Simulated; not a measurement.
**Y: response to strain**

Y is deformed so: equal xx and yy strain of -1 %. What stress and forces result, by LAPW, PAW and all-electron datasets made for the crystal?

Method: DFT LDA, scalar-relativistic.

**Experimental background.**

The stable form of yttrium under ordinary conditions is the hcp α phase. Its hexagonal cell is given in a reference work as a = 3.65 Å and c = 5.73 Å [3]. A measurement on yttrium foil by EXAFS at the Y K-edge gives a first-shell Y–Y distance of 3.61 ± 0.01 Å, fitted as one shell of 12 neighbours [7]. In the hcp cell these are six neighbours at the distance a and six slightly closer ones, so the fitted distance is an average over the two sets and agrees with the cell.

The energy needed to separate the crystal into atoms comes from reference works. One gives 100.49 kcal/mol at 0 K and 100.7 kcal/mol at 298.15 K [2]; the difference of about 0.2 kcal/mol reflects the larger heat content of the gas. The formation enthalpy of the atomic gas is also given as 421.3 kJ/mol [1], which matches the room-temperature value. Cohesive energies are listed as 4.37 eV/atom at 0 K, relative to neutral ground-state atoms [5], and as 100.8 kcal/mol [6]; these are the same value in different units. A static calculation leaves out the zero-point motion of the crystal, and its cohesive energy should therefore be compared with the 0 K value raised by roughly 0.02 eV/atom.

The standard entropy at 298 K is 44.4 J/(mol K) [4]. The transition from the α phase to the bcc β phase, which takes place on heating shortly below the melting point, has a compiled enthalpy of 4.99 kJ/mol [4], also given as 5.0 kJ/mol [11].

The compiled densities are 4.47 g/cm³ [10], 4.457 g/cm³ [8] and 4.478 g/cm³ [9]. The first is the usual value and agrees with the cell above; the other two are slightly off, one low and one high.

Sources

[1] a printed reference work, on standard thermodynamic data of minerals and elements
[2] a printed reference work, on thermochemical properties of yttrium and zinc compounds
[3] a printed reference work, on periodic table of element crystal structure data
[4] a printed reference work, on thermodynamic properties of rare-earth metals
[5] a printed reference work, on covalent crystals and cohesive energies of elements
[6] a printed reference work, on crystal bonding, cohesive energies and elasticity of elements
[7] "Local Environment of Sc and Y Dopant Ions in Aluminum Nitride Thin Films" (2024, doi:10.1021/acsaelm.3c01390)
[8] a printed reference work, on nodularising agents and rare earths for cast iron
[9] a printed reference work, on physical and magnetic constants of rare-earth metals
[10] a printed reference work, on physical constants of elements and simple compounds
[11] a printed reference work, on enthalpies of polymorphic transitions in elements and compounds

The runs below aren't set against these values.

**1. Starting point**

Symmetry: P6_3/mmc, No. 194, hexagonal system. The conventional cell has a = 3.651 Å, b = 3.651 Å, c = 5.747 Å, α = 90.00°, β = 90.00°, γ = 120.00°. Around Y (site symmetry -6m2) lie 12 Y at 3.56 to 3.65 Å.

Coordinates:

```cif
data_structure
_symmetry_space_group_name_H-M 'P6_3/mmc'
_symmetry_Int_Tables_number 194
_cell_length_a 3.6515
_cell_length_b 3.6515
_cell_length_c 5.7474
_cell_angle_alpha 90.000
_cell_angle_beta 90.000
_cell_angle_gamma 120.000
_cell_volume 66.37
loop_
_atom_site_label
_atom_site_type_symbol
_atom_site_symmetry_multiplicity
_atom_site_Wyckoff_symbol
_atom_site_fract_x
_atom_site_fract_y
_atom_site_fract_z
_atom_site_occupancy
Y1 Y 2 c 0.33333 0.66667 0.25000 1
```

The file gives the conventional cell by its symmetry; the runs use the cell typed in the input.

Atoms are numbered in the order of the input: Y1, Y2.

**2. The deformed structure**

Space group P6_3/mmc before, P6_3/mmc after.

**3. LAPW, all electrons**

input.yaml reads:

```yaml
crystal:
  lattice:
    - [3.6149842447, 0.0, 0.0]
    - [-1.8074921223, 3.1306681902, 0.0]
    - [0.0, 0.0, 5.7474]
  atoms:
    - { symbol: "Y", position: [0.3333333333, 0.6666666667, 0.25] }
    - { symbol: "Y", position: [0.6666666667, 0.3333333333, 0.75] }
kpoints:
  mp_grid: { grid: [12, 12, 7] }
  band_path:
    path:
      - [0.0, 0.0, 0.0]
      - [0.5, 0.0, 0.0]
      - [0.3333333333, 0.3333333333, 0.0]
      - [0.0, 0.0, 0.0]
      - [0.0, 0.0, 0.5]
      - [0.5, 0.0, 0.5]
      - [0.3333333333, 0.3333333333, 0.5]
      - [0.0, 0.0, 0.5]
      - [0.5, 0.0, 0.5]
    npoints: 5
scf:
  occupations: { method: fermi_dirac, width: 0.08 }
hamiltonian:
  xc: lda
  pseudopotentials: { kind: all_electron, lapw: { basis_error: 0.00025 } }
output:
  forces: true
  stress: true
  eigenvalues: true
```

Run with:

```
dft run input.yaml --threads 1 --pin off --max-ram 3072MiB --backend cpu --events-out ev --progress --plain --runs-dir out
```

Standard output (excerpt; [...] marks lines left out):

```text
LAPW: plane waves up to 6.377 Å⁻¹, error target 2.5e-4 eV per atom; small_component_spin mean_spin; Y in spheres of 1.776 Å, 21 of its electrons in bands, Dirac shells []
[...]
Pseudopotentials: kind: all_electron
Pseudopotential: Y, LAPW, valence charge 21, Koelling and Harmon's equation, gaussian nucleus
Functional definition: SPW92
[...]
Crystal: 2 atoms, lattice volume = 65.045 Å³
Basis set: ecut = 154.91658053352415 eV, 287 PW (Γ), exchange–correlation at level 2
Bands: 26, of which v1, the nominal top of the filled ones, is band 21 counted from 1 (20 counted from 0)
Symmetry: 24 space group operations
Space group: P63/mmc (ITA 194), of the structure as read, at distance tolerance 4.0e-5 Å
k-points: 76 of 1008
[...]
SCF iter   1: F=—  HF=-184032.693983 eV  |F-HF|=—  |Δ(HF+E_count)|=         —  Δρ=8.67e-3  dr2=5.44e-2  ethr=1.28e-4  ⟨swp⟩=3.1  Hψ=12487  notcnv=0
[...]
the basis was enlarged: its passes take 73.5 KiB over the memory plan, 1 of 1 planned eigensolver slots
[...]
SCF iter   8: F=-184032.647003 eV  HF=-184032.647003 eV  |F-HF|=7.28e-10  |Δ(HF+E_count)|=   1.26e-8  Δρ=4.20e-6  dr2=1.41e-8  ethr=3.62e-10  ⟨swp⟩=3.0  Hψ=6383  notcnv=0
[...]
NSCF: frozen V_eff on 41 k-points
SCF converged after 8 iterations
Free energy (F): -184032.647003 eV
[...]
E sigma→0 (E₀):  -184032.604897 eV
Entropy (-TS):   -0.084212 eV (-42.106 meV/atom)
Fermi energy:    10.677466 eV
[...]
--- Forces (eV/Å), atoms counted from 1 ---
  atom   1  Y      0.00000000     0.00000000     0.00000000
  atom   2  Y      0.00000000    -0.00000000    -0.00000000
[...]
--- Stress (GPa, compression-positive) ---
       -2.882286       0.000000       0.000000
       -0.000000      -2.882286      -0.000000
        0.000000      -0.000000      -3.964063
  P = ⅓ Tr σ = -3.2429 GPa (-32.429 kbar)
--- Band table (eV; the first three rows and the last of 76) ---
[...]
```

It took 9.4 s on 1 thread of Intel Xeon 6975P-C (Granite Rapids), shared host; peak memory 0.39 GiB.

Result: pressure -3.24 GPa; no gap.

**4. PAW on the default files**

input.yaml reads:

```yaml
crystal:
  lattice:
    - [3.6149842447, 0.0, 0.0]
    - [-1.8074921223, 3.1306681902, 0.0]
    - [0.0, 0.0, 5.7474]
  atoms:
    - { symbol: "Y", position: [0.3333333333, 0.6666666667, 0.25] }
    - { symbol: "Y", position: [0.6666666667, 0.3333333333, 0.75] }
kpoints:
  mp_grid: { grid: [12, 12, 7] }
scf:
  occupations: { method: fermi_dirac, width: 0.08 }
hamiltonian:
  xc: lda
  pseudopotentials: { kind: paw }
output:
  forces: true
  stress: true
  eigenvalues: true
  efg: { contact_densities: true }
```

Run with:

```
dft run input.yaml --threads 1 --pin off --max-ram 3072MiB --backend cpu --events-out ev --progress --plain --runs-dir out
```

Standard output (excerpt; [...] marks lines left out):

```text
Y: output.efg is read without spin–orbit coupling, which moves field gradients at and beside such atoms by some per cent and up to a factor of two; PAW files take it under magnetization.noncollinear and magnetization.spin_orbit
[...]
Pseudopotentials: kind: paw
Pseudopotential: Y, paw, valence charge 11, recommended cutoff 420 eV (normal)
[... 1 set-up line as earlier in the session ...]
[...]
Crystal: 2 atoms, lattice volume = 65.045 Å³
Basis set: ecut = 420 eV, 1255 PW (Γ)
Bands: 15, of which v1, the nominal top of the filled ones, is band 11 counted from 1 (10 counted from 0)
[... 2 set-up lines as earlier in the session ...]
k-points: 76 of 1008
[...]
SCF iter   1: F=—  HF=-7491.094154 eV  |F-HF|=—  |Δ(HF+E_count)|=         —  Δρ=4.78e-3  dr2=4.08e-3  ethr=1.77e-3  ⟨swp⟩=4.4  Hψ=5012  notcnv=0
[...]
--- Forces (eV/Å), atoms counted from 1 ---
  atom   1  Y      0.00000000     0.00000000     0.00000000
  atom   2  Y     -0.00000000    -0.00000000    -0.00000000
[...]
--- Stress (GPa, compression-positive) ---
       -2.881711      -0.000000       0.000000
       -0.000000      -2.881711      -0.000000
        0.000000      -0.000000      -3.964805
  P = ⅓ Tr σ = -3.2427 GPa (-32.427 kbar)
--- PAW observables at the nuclei: V_zz in 10²¹ V/m², potentials from the cell's mean, atoms counted from 1 ---
  atom   1  Y  V_zz =    +2.278169   η = 0.0000   by run symmetry: allowed
            electrostatic potential = -5714.853636 V   contact ρ = 441946.542340 e/Å³
  atom   2  Y  V_zz =    +2.278169   η = 0.0000   by run symmetry: allowed
            electrostatic potential = -5714.853636 V   contact ρ = 441946.542340 e/Å³
--- Band table (eV; the first three rows and the last of 76) ---
  k-point 0: bands = ["-33.3218", "-33.2475", "-13.6585", "-13.1583", "-13.1583", "-13.0706", "-13.0706", "-13.0474", "4.5273", "7.2897", "10.0930", "10.9239", "10.9239", "11.1112", "11.5047"]
[...]
```

Run time: 2 s. Hardware: 1 thread of Intel Xeon 6975P-C (Granite Rapids), shared host; peak memory 0.4 GiB.

Read from it: pressure -3.24 GPa; no gap; Vzz Y1 2.28 (η = 0.00) (10²¹ V/m²).

**5. All-electron PAW on datasets made for the crystal**

input.yaml: that of step 4 with these lines changed.

```diff
@@ -14,3 +14,3 @@
   xc: lda
-  pseudopotentials: { kind: paw }
+  pseudopotentials: { kind: all_electron, datasets: crystal }
 output:
```

Run with:

```
dft run input.yaml --threads 1 --pin off --max-ram 3072MiB --backend cpu --events-out ev --progress --plain --runs-dir out
```

Standard output (excerpt; [...] marks lines left out):

```text
[...]
band count auto-derived: 21 (N_el = 22.0; filled up to band 11; 15 by the electrons, moments and atoms)
Y: output.efg is read without spin–orbit coupling, which moves field gradients at and beside such atoms by some per cent and up to a factor of two; PAW files take it under magnetization.noncollinear and magnetization.spin_orbit
[...]
[... 1 set-up line as earlier in the session ...]
Pseudopotential: Y, paw, valence charge 11, recommended cutoff 200 eV (normal), Koelling and Harmon's equation, gaussian nucleus
[... 1 set-up line as earlier in the session ...]
[...]
Crystal: 2 atoms, lattice volume = 65.045 Å³
Basis set: ecut = 200 eV, 403 PW (Γ)
Bands: 21, of which v1, the nominal top of the filled ones, is band 11 counted from 1 (10 counted from 0)
[... 2 set-up lines as earlier in the session ...]
k-points: 76 of 1008
[...]
  atom   1  Y      0.00000000     0.00000000     0.00000000
  atom   2  Y     -0.00000000    -0.00000000    -0.00000000
[...]
--- Stress (GPa, compression-positive) ---
       -2.882292       0.000000       0.000000
        0.000000      -2.882292      -0.000000
        0.000000      -0.000000      -3.964436
  P = ⅓ Tr σ = -3.2430 GPa (-32.430 kbar)
--- PAW observables at the nuclei: V_zz in 10²¹ V/m², potentials from the cell's mean, atoms counted from 1 ---
  atom   1  Y  V_zz =    +2.251907   η = 0.0000   by run symmetry: allowed
            electrostatic potential = -5710.718640 V   contact ρ = 442006.747012 e/Å³
  atom   2  Y  V_zz =    +2.251907   η = 0.0000   by run symmetry: allowed
            electrostatic potential = -5710.718640 V   contact ρ = 442006.747012 e/Å³
--- Band table (eV; the first three rows and the last of 76) ---
  k-point 0: bands = ["-31.8437", "-31.7693", "-12.1783", "-11.6777", "-11.6777", "-11.5899", "-11.5899", "-11.5666", "6.0045", "8.7667", "11.5722", "12.4015", "12.4015", "12.5888", "12.9823", "12.9823", "13.4931", "13.4931", "15.3818"]
[...]
```

Run time: 5.1 s. Hardware: 1 thread of Intel Xeon 6975P-C (Granite Rapids), shared host; peak memory 0.42 GiB.

Read from it: pressure -3.24 GPa; no gap; Vzz Y1 2.25 (η = 0.00) (10²¹ V/m²).

**6. Side by side**

Stress (GPa, compression positive):

```csv
method,xx,yy,zz,yz,xz,xy
LAPW,-2.88,-2.88,-3.96,0.00,0.00,0.00
PAW,-2.88,-2.88,-3.96,0.00,0.00,0.00
crystal datasets,-2.88,-2.88,-3.96,0.00,0.00,0.00
```

| method | pressure (GPa) | Vzz Y1 (10²¹ V/m²) | SCF cycles, all passes |
| --- | --- | --- | --- |
| LAPW | -3.24 | – | 8 |
| PAW | -3.24 | 2.28 | 6 |
| crystal datasets | -3.24 | 2.25 | 7 |

**7. Summary of results**

| quantity | value |
| --- | --- |
| pressure | LAPW -3.24, PAW -3.24, crystal datasets -3.24 GPa |
| largest shear or deviatoric stress (LAPW) | 0.72 GPa |

**Reading.** The largest part of the stress beyond the pressure is 0.72 GPa in size, in the zz component; the atoms are carried along and not relaxed. No run of the undeformed cell stands beside it, so the pressure holds what the given cell had before the change. PAW: stress within 0.01 GPa of LAPW. Crystal datasets: stress within 0.01 GPa of LAPW.
